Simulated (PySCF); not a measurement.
# CO: excited-state relaxation, vibronic structure

What do calculations give for the excited-state relaxation, vibronic structure of CO (`[C-]#[O+]`)?

Computed with PySCF 2.14.0 and routines of our own; the level stands in each step. Atoms count from 0.

**What is known from experiment.**

The most precise values are for electronically excited states of the gas, and each belongs to one isotopologue and one vibrational level. Term energies are counted from the lowest rovibrational level of $X\,^1\Sigma^+$.

For $^{13}\mathrm{C}^{17}\mathrm{O}$, Fourier-transform emission and vacuum-ultraviolet absorption spectra place the $v=0$ levels of $A\,^1\Pi$, $B\,^1\Sigma^+$ and $C\,^1\Sigma^+$ at $64757.7221 \pm 0.0010$, $86917.1236 \pm 0.0014$ and $91918.9416 \pm 0.0017\ \mathrm{cm^{-1}}$, the errors being one standard deviation of the fit only [3]. The absolute accuracy of the $B$ and $C$ energies is no better than $0.04\ \mathrm{cm^{-1}}$. The energy of $A\,^1\Pi$ between potential minima lies roughly $300\ \mathrm{cm^{-1}}$ above its $v=0$ term value, because the zero-point energy falls on excitation.

For $^{12}\mathrm{C}^{16}\mathrm{O}$, absorption and laser data give $A\,^1\Pi$ levels at $67675.9408 \pm 0.0006$ ($v=2$), $69088.368 \pm 0.018$ ($v=3$) and $70465.956 \pm 0.007\ \mathrm{cm^{-1}}$ ($v=4$) [6]. The successive spacings, $1412.43$ and $1377.59\ \mathrm{cm^{-1}}$, test an anharmonic potential curve rather than a harmonic frequency.

All these $A\,^1\Pi$ energies are deperturbed: the mixing with neighbouring states has been removed in a fit. They therefore compare with a calculation of the uncoupled state, not directly with observed lines. The mixing matters, since $I\,^1\Sigma^-$ ($v=3$) lies at $67696.79 \pm 0.03\ \mathrm{cm^{-1}}$ [6], only $21\ \mathrm{cm^{-1}}$ above $A\,^1\Pi$ ($v=2$).

The rotational constants of $^{13}\mathrm{C}^{17}\mathrm{O}$ include $1.493035 \pm 0.000018$ and $1.472586 \pm 0.000016\ \mathrm{cm^{-1}}$ for deperturbed $A\,^1\Pi$ with $v=0$ and $1$, and $1.8132349 \pm 0.0000093$ and $1.8095821 \pm 0.0000082\ \mathrm{cm^{-1}}$ for the $v=0$ levels of $B\,^1\Sigma^+$ and $C\,^1\Sigma^+$ [3]. They are to be compared with calculated $B_v$, using the masses of this isotopologue, and not with $B_e$.

For $d\,^3\Delta$ ($v=4$) in $^{12}\mathrm{C}^{16}\mathrm{O}$, absorption by gas at 900 K gives a spin-orbit constant of $-16.52 \pm 0.01\ \mathrm{cm^{-1}}$ and a spin-spin constant of $1.15 \pm 0.03\ \mathrm{cm^{-1}}$, from a fit that held the $A\,^1\Pi$ term energies and rotational constants at earlier values [1]. Both are effective parameters of that fit.

Higher up, laser photodissociation of $^{13}\mathrm{C}^{16}\mathrm{O}$ in a supersonic beam gives a band head at $107201.3 \pm 1.5\ \mathrm{cm^{-1}}$ for the $(5p\sigma)\,^1\Sigma^+$ state and an $R(0)$ line at $107291.4 \pm 1.5\ \mathrm{cm^{-1}}$ for $(5p\pi)\,^1\Pi$, both with $v'=0$ [5]. Neither is a vertical excitation energy.

The thermochemical values come from reference works and serve as general checks. At 298 K they are a formation enthalpy of $-110.54\ \mathrm{kJ/mol}$ [2], a combustion enthalpy of $-283.0\ \mathrm{kJ}$ per mole of CO [8] and a dissociation enthalpy of $256.9\ \mathrm{kcal/mol}$ [4], which is not a well depth. The standard entropy is $197.6\ \mathrm{J/(mol\,K)}$ [7].

The stretching band at $2090\ \mathrm{cm^{-1}}$ belongs to $\mathrm{C}^{18}\mathrm{O}$ formed in an electron-irradiated $^{13}\mathrm{C}^{18}\mathrm{O}{:}\mathrm{CS_2}$ ice at 7 K [9]. It is an anharmonic fundamental of a molecule in a solid, and so only an approximate guide to the free one.

Sources

[1] "VUV-synchrotron absorption studies of N$_2$ and CO at 900 K" (2015, arXiv:1501.03195)
[2] a printed reference work, on heat capacity and heats of formation for combustion
[3] "Fourier-transform spectroscopy of $^{13}$C$^{17}$O and deperturbation analysis of the A$^1\Pi$ ($\nu$ = 0 - 3) levels" (2022, arXiv:2204.11466)
[4] a printed reference work, on bond dissociation energies of gaseous molecules
[5] "Strong and selective isotope effect in the vacuum ultraviolet photodissociation branching ratios of carbon monoxide" (2019, doi:10.1038/s41467-019-11086-z)
[6] "Spectroscopy and perturbation analysis of the CO A$^1\Pi-$X$^1\Sigma^+$ (2,0), (3,0) and (4,0) bands" (2015, arXiv:1510.02509)
[7] a printed reference work, on thermochemical and physical properties of inorganic compounds
[8] a printed reference work, on standard thermochemical data of inorganic and organic substances
[9] "Ice origins of OCS and chemistry of CS2-bearing ice mantles" (2024, arXiv:2410.07736)

This is context; the session makes no direct comparison.

## 1. The system as given

2 atoms, charge 0, multiplicity 1; geometry from: GFN2-xTB.

## 2. Optimising the geometry at CAM-B3LYP/6-31+G*

Job settings and geometry (Å):

```
{"job": {"xc": "CAM-B3LYP", "basis": "6-31+G*", "grid": 1, "kind": "geom"}, "charge": 0, "multiplicity": 1}
C      0.565010    -0.003012    -0.002697
O     -0.562253     0.004281    -0.011452
```

Command:

```console
$ OMP_NUM_THREADS=1 python excited_run.py task.json out
```

One launch serves the whole session: the jobs run in the order shown.

The log of the run:

```text
step   0  E = -113.27107163  max force = 0.013480
step   1  E = -113.27113915  max force = 0.000563
step   2  E = -113.27113926  max force = 0.000069
optimisation converged
```

It took 0.79 s on 1 thread of Arm Neoverse V2, shared host.

The steps of the relaxation:

```csv
step,energy from step 0 (eV),largest force component (eV/Å)
0,0.0000,0.6932
1,-0.0018,0.0290
2,-0.0018,0.0035
```

The bond:

```
 bond  before (Å)  after (Å)  change (Å)
C0–O1       1.127      1.133      +0.005
```

The end geometry stands in the next job.

```csv
at the end point,value
point group (found at 0.08 Å tolerance),Cinfv
"rotational constants (GHz, main isotopes)","57.453, 57.453"
dipole moment (D),0.01
```

## 3. Excited-state relaxation: TDDFT CAM-B3LYP/6-31+G*

Job settings and geometry (Å):

```
{"job": {"kind": "xopt", "state": "S1", "method": "TDDFT", "freq": true, "xc": "CAM-B3LYP", "basis": "6-31+G*", "grid": 1}, "charge": 0, "multiplicity": 1}
C      0.566365    -0.003542    -0.007381
O     -0.566265     0.003781    -0.016193
```

Level: TDDFT CAM-B3LYP/6-31+G* excited-state geometry optimisation, gas phase.

The log of the run:

```text
final grid: 10360 points
cycle   1  E = -113.2102309299  dE =  1.640e-01  |g| = 5.525e-01  |ddm| = 1.499e+00
cycle   2  E = -113.0627538009  dE =  1.475e-01  |g| = 1.070e+00  |ddm| = 8.557e-01
cycle   3  E = -113.2710672075  dE = -2.083e-01  |g| = 1.853e-02  |ddm| = 5.457e-01
cycle   4  E = -113.2711332413  dE = -6.603e-05  |g| = 5.282e-03  |ddm| = 1.692e-02
cycle   5  E = -113.2711389208  dE = -5.679e-06  |g| = 1.076e-03  |ddm| = 4.345e-03
cycle   6  E = -113.2711392518  dE = -3.310e-07  |g| = 1.487e-04  |ddm| = 1.381e-03
cycle   7  E = -113.2711392605  dE = -8.719e-09  |g| = 1.250e-05  |ddm| = 2.722e-04
cycle   8  E = -113.2711392606  dE = -8.993e-11  |g| = 3.572e-06  |ddm| = 3.296e-05
converged SCF energy = -113.2711392606

vertical S1 at the ground-state geometry: 8.4708 eV
step    E(state)/Eh    max force   excitation/eV  root
  0    -112.95543569   0.212245     8.5816      1
  1    -112.97472545   0.036723     7.7560      1
  2    -112.97537756   0.019227     7.6403      1
  3    -112.97564330   0.001693     7.5138      1
  4    -112.97564567   0.000090     7.5016      1
optimisation converged
vertical emission 7.5016 eV, adiabatic 8.0408 eV, Stokes shift 0.9692 eV, reorganisation 0.4300 (excited) and 0.5392 eV (ground)
```

It took 9.6 s on 1 thread of Arm Neoverse V2, shared host.

From this job:

| quantity | value |
| --- | --- |
| vertical absorption, S1 | 8.47 eV |
| adiabatic energy, S1 | 8.04 eV |
| vertical emission, S1 | 7.50 eV |
| Stokes shift, S1 | 0.97 eV |
| geometry moved (RMSD), S1 | 0.052 Å |

Bonds of the start that changed most:

```csv
bond,start (Å),end (Å)
C0–O1,1.133,1.236
```

Orbitals, density, ELF and potential are computed afterwards from the orbital file.

Frontier orbitals at CAM-B3LYP/6-31+G*, with the share of their density that lies nearest to each atom:

```
orbital  energy (eV)           lies on
   HOMO       -12.38  C0 79 %; O1 21 %
   LUMO         0.30  C0 74 %; O1 26 %
```

ELF in a plane through or near 2 of the atoms.

Ten even steps from '0' (0.00) to '9' (0.99):
```
0000000000000000000000000000
0000000000000000000000000000
0000000000000000000000000000
0000000001110000123321000000
0000000012221111245543100000
0000001134443223467887420000
0000002356765444688999761000
0000014578877765689999983000
0000125788867874158999995000
0000126798455863855999996000
0000126798455863855999996000
0000125788867874158999995000
0000014578877765689999983000
0000002356665444688999761000
0000001134443223467887420000
0000000012221111245543000000
0000000001110000123321000000
0000000000000000000000000000
0000000000000000000000000000
0000000000000000000000000000
```
The map spans 6.4 Å across and 5.2 Å up, centred on the molecule. Atoms in the plane (x, y in Å): C0 (0.6, 0.0), O1 (-0.6, 0.0).

On the surface of density 0.002 e/bohr³ the electrostatic potential runs, from the 1st to the 99th percentile, from -0.45 V near O1 to 0.91 V near C0.

## 4. Excited-state relaxation: UKS CAM-B3LYP/6-31+G*

Job settings and geometry (Å):

```
{"job": {"kind": "xopt", "state": "T1", "method": "UKS", "freq": true, "xc": "CAM-B3LYP", "basis": "6-31+G*", "grid": 1}, "charge": 0, "multiplicity": 1}
C      0.566365    -0.003542    -0.007381
O     -0.566265     0.003781    -0.016193
```

Method: UKS CAM-B3LYP/6-31+G* excited-state geometry optimisation, gas phase.

The log of the run:

```text
final grid: 10360 points
cycle   1  E = -113.2102309299  dE =  1.640e-01  |g| = 5.525e-01  |ddm| = 1.499e+00
cycle   2  E = -113.0627538009  dE =  1.475e-01  |g| = 1.070e+00  |ddm| = 8.557e-01
cycle   3  E = -113.2710672075  dE = -2.083e-01  |g| = 1.853e-02  |ddm| = 5.457e-01
cycle   4  E = -113.2711332413  dE = -6.603e-05  |g| = 5.282e-03  |ddm| = 1.692e-02
cycle   5  E = -113.2711389208  dE = -5.679e-06  |g| = 1.076e-03  |ddm| = 4.345e-03
cycle   6  E = -113.2711392518  dE = -3.310e-07  |g| = 1.487e-04  |ddm| = 1.381e-03
cycle   7  E = -113.2711392605  dE = -8.719e-09  |g| = 1.250e-05  |ddm| = 2.722e-04
cycle   8  E = -113.2711392606  dE = -8.993e-11  |g| = 3.572e-06  |ddm| = 3.296e-05
converged SCF energy = -113.2711392606

vertical T1 at the ground-state geometry: 6.1490 eV
step    E(state)/Eh    max force   <S^2>
  0    -113.04127574   0.190958    2.0087
  1    -113.05518420   0.011079    2.0115
  2    -113.05524000   0.004750    2.0116
  3    -113.05525288   0.000106    2.0117
optimisation converged
vertical emission 5.5811 eV, adiabatic 5.8746 eV, Stokes shift 0.5680 eV, reorganisation 0.2745 (excited) and 0.2935 eV (ground)
zero-point change -0.0259 eV, 0-0 energy 5.8486 eV
frequencies of the excited state (cm-1): 1830
```

It took 5.2 s on 1 thread of Arm Neoverse V2, shared host.

Key values:

```csv
quantity,value
"vertical gap at the ground-state geometry, T1",6.15 eV
"adiabatic energy, T1",5.87 eV
"vertical gap at the relaxed geometry, T1",5.58 eV
"difference of the two gaps, T1",0.57 eV
"geometry moved (RMSD), T1",0.037 Å
```

Bonds of the start that changed most:

| bond | start (Å) | end (Å) |
| --- | --- | --- |
| C0–O1 | 1.133 | 1.206 |

## 5. Excited-state relaxation: TDA CAM-B3LYP/6-31+G*

Job settings and geometry (Å):

```
{"job": {"kind": "xopt", "state": "T1", "method": "TDA", "xc": "CAM-B3LYP", "basis": "6-31+G*", "grid": 1}, "charge": 0, "multiplicity": 1}
C      0.566365    -0.003542    -0.007381
O     -0.566265     0.003781    -0.016193
```

Level: TDA CAM-B3LYP/6-31+G* excited-state geometry optimisation, gas phase.

The log of the run:

```text
final grid: 10360 points
cycle   1  E = -113.2102309299  dE =  1.640e-01  |g| = 5.525e-01  |ddm| = 1.499e+00
cycle   2  E = -113.0627538009  dE =  1.475e-01  |g| = 1.070e+00  |ddm| = 8.557e-01
cycle   3  E = -113.2710672075  dE = -2.083e-01  |g| = 1.853e-02  |ddm| = 5.457e-01
cycle   4  E = -113.2711332413  dE = -6.603e-05  |g| = 5.282e-03  |ddm| = 1.692e-02
cycle   5  E = -113.2711389208  dE = -5.679e-06  |g| = 1.076e-03  |ddm| = 4.345e-03
cycle   6  E = -113.2711392518  dE = -3.310e-07  |g| = 1.487e-04  |ddm| = 1.381e-03
cycle   7  E = -113.2711392605  dE = -8.719e-09  |g| = 1.250e-05  |ddm| = 2.722e-04
cycle   8  E = -113.2711392606  dE = -8.993e-11  |g| = 3.572e-06  |ddm| = 3.296e-05
converged SCF energy = -113.2711392606

vertical T1 at the ground-state geometry: 6.0740 eV
step    E(state)/Eh    max force   excitation/eV  root
  0    -113.04411440   0.187224     6.1686      1
  1    -113.05747847   0.009675     5.5742      1
  2    -113.05752102   0.004105     5.5507      1
  3    -113.05753051   0.000083     5.5335      1
optimisation converged
vertical emission 5.5335 eV, adiabatic 5.8126 eV, Stokes shift 0.5406 eV, reorganisation 0.2615 (excited) and 0.2791 eV (ground)
```

Run time: 2 s. Hardware: 1 thread of Arm Neoverse V2, shared host.

From this job:

| quantity | value |
| --- | --- |
| vertical gap at the ground-state geometry, T1 | 6.07 eV |
| adiabatic energy, T1 | 5.81 eV |
| vertical gap at the relaxed geometry, T1 | 5.53 eV |
| difference of the two gaps, T1 | 0.54 eV |
| geometry moved (RMSD), T1 | 0.036 Å |

Bonds of the start that changed most:

```csv
bond,start (Å),end (Å)
C0–O1,1.133,1.204
```

## 6. Vibronic structure: TDDFT CAM-B3LYP/6-31+G*

Job settings and geometry (Å):

```
{"job": {"kind": "vib", "tda": false, "freq": true, "xc": "CAM-B3LYP", "basis": "6-31+G*", "grid": 1}, "charge": 0, "multiplicity": 1}
C      0.566365    -0.003542    -0.007381
O     -0.566265     0.003781    -0.016193
```

Level: TDDFT CAM-B3LYP/6-31+G* vertical-gradient vibronic structure (displaced harmonic oscillators, Condon), gas phase.

The log of the run:

```text
final grid: 10360 points
cycle   1  E = -113.2102309299  dE =  1.640e-01  |g| = 5.525e-01  |ddm| = 1.499e+00
cycle   2  E = -113.0627538009  dE =  1.475e-01  |g| = 1.070e+00  |ddm| = 8.557e-01
cycle   3  E = -113.2710672075  dE = -2.083e-01  |g| = 1.853e-02  |ddm| = 5.457e-01
cycle   4  E = -113.2711332413  dE = -6.603e-05  |g| = 5.282e-03  |ddm| = 1.692e-02
cycle   5  E = -113.2711389208  dE = -5.679e-06  |g| = 1.076e-03  |ddm| = 4.345e-03
cycle   6  E = -113.2711392518  dE = -3.310e-07  |g| = 1.487e-04  |ddm| = 1.381e-03
cycle   7  E = -113.2711392605  dE = -8.719e-09  |g| = 1.250e-05  |ddm| = 2.722e-04
cycle   8  E = -113.2711392606  dE = -8.993e-11  |g| = 3.572e-06  |ddm| = 3.296e-05
converged SCF energy = -113.2711392606

Singlet excitations (eV, f): 8.471 (0.0938)  8.471 (0.0938)  9.642 (0.0000)  10.039 (0.0000)  10.039 (0.0000)  10.915 (0.0010)

State S1  8.4708 eV  f = 0.09382  H->L+1 0.87
  relaxed dipole 0.369 D, largest gradient of the excitation energy 0.1827 Eh/bohr
  mode    cm-1        S   lambda/meV  Raman
    1   2248.2    1.2432     346.5   1.000
  reorganisation energy 0.3465 eV, total S 1.243, 0-0 8.1243 eV
  absorption maximum 8.402 eV, width 0.582 eV

State S2  8.4708 eV  f = 0.09382  H->L 0.87
  relaxed dipole 0.369 D, largest gradient of the excitation energy 0.1827 Eh/bohr
  mode    cm-1        S   lambda/meV  Raman
    1   2248.2    1.2432     346.5   1.000
  reorganisation energy 0.3465 eV, total S 1.243, 0-0 8.1243 eV
  absorption maximum 8.402 eV, width 0.582 eV

State T1  6.0741 eV  f = 0.00000  H->L 0.89
  relaxed dipole 1.505 D, largest gradient of the excitation energy 0.1542 Eh/bohr
  mode    cm-1        S   lambda/meV  Raman
    1   2248.2    0.8853     246.8   1.000
  reorganisation energy 0.2468 eV, total S 0.885, 0-0 5.8273 eV
  absorption maximum 5.827 eV, width 0.314 eV
```

It took 0.91 s on 1 thread of Arm Neoverse V2, shared host.

## 7. What came out

| quantity | value |
| --- | --- |
| point group | Cinfv |
| rotational constants (main isotopes) | 57.45, 57.45 GHz |
| vertical absorption, S1 (step 3, TDDFT CAM-B3LYP/6-31+G*) | 8.47 eV |
| adiabatic energy, S1 (step 3, TDDFT CAM-B3LYP/6-31+G*) | 8.04 eV |
| vertical emission, S1 (step 3, TDDFT CAM-B3LYP/6-31+G*) | 7.50 eV |
| Stokes shift, S1 (step 3, TDDFT CAM-B3LYP/6-31+G*) | 0.97 eV |
| surface potential, 1st and 99th percentile | -0.45 V and 0.91 V |
| vertical gap at the ground-state geometry, T1 (step 4, UKS CAM-B3LYP/6-31+G*) | 6.15 eV |
| adiabatic energy, T1 (step 4, UKS CAM-B3LYP/6-31+G*) | 5.87 eV |
| vertical gap at the relaxed geometry, T1 (step 4, UKS CAM-B3LYP/6-31+G*) | 5.58 eV |
| difference of the two gaps, T1 (step 4, UKS CAM-B3LYP/6-31+G*) | 0.57 eV |
| vertical gap at the ground-state geometry, T1 (step 5, TDA CAM-B3LYP/6-31+G*) | 6.07 eV |
| adiabatic energy, T1 (step 5, TDA CAM-B3LYP/6-31+G*) | 5.81 eV |
| vertical gap at the relaxed geometry, T1 (step 5, TDA CAM-B3LYP/6-31+G*) | 5.53 eV |
| difference of the two gaps, T1 (step 5, TDA CAM-B3LYP/6-31+G*) | 0.54 eV |
| S1: vertical, reorganisation, 0-0, total S (step 6, TDDFT CAM-B3LYP/6-31+G*, modes from CAM-B3LYP/6-31+G*) | 8.47, 0.35, 8.12 eV; 1.2 |
| S2: vertical, reorganisation, 0-0, total S (step 6, TDDFT CAM-B3LYP/6-31+G*, modes from CAM-B3LYP/6-31+G*) | 8.47, 0.35, 8.12 eV; 1.2 |
| T1: vertical, reorganisation, 0-0, total S (step 6, TDA CAM-B3LYP/6-31+G*, modes from CAM-B3LYP/6-31+G*) | 6.07, 0.25, 5.83 eV; 0.9 |

In words: With CAM-B3LYP/6-31+G*, its start was all but relaxed already: 2 steps gained 1.8 meV. In steps 3, 5 the driver flags a change of the state's leading configuration on relaxing; where it is real, start and end values belong to different states. In step 3 (excited-state relaxation), among the bonds C0–O1 changes most, from 1.133 to 1.236 Å. In step 4 (excited-state relaxation), among the bonds C0–O1 changes most, from 1.133 to 1.206 Å. In step 5 (excited-state relaxation), among the bonds C0–O1 changes most, from 1.133 to 1.204 Å. Some states lie very close; unless symmetry makes them partners, their order is unsure. The vibronic model keeps the ground-state modes and shifts them along the gradient alone, so it can miss much of the relaxation that a full optimisation finds. ΔSCF (UKS) and response values aren't on one footing and may follow different states, so their differences aren't method errors alone, and singlets and triplets from the two don't rank.
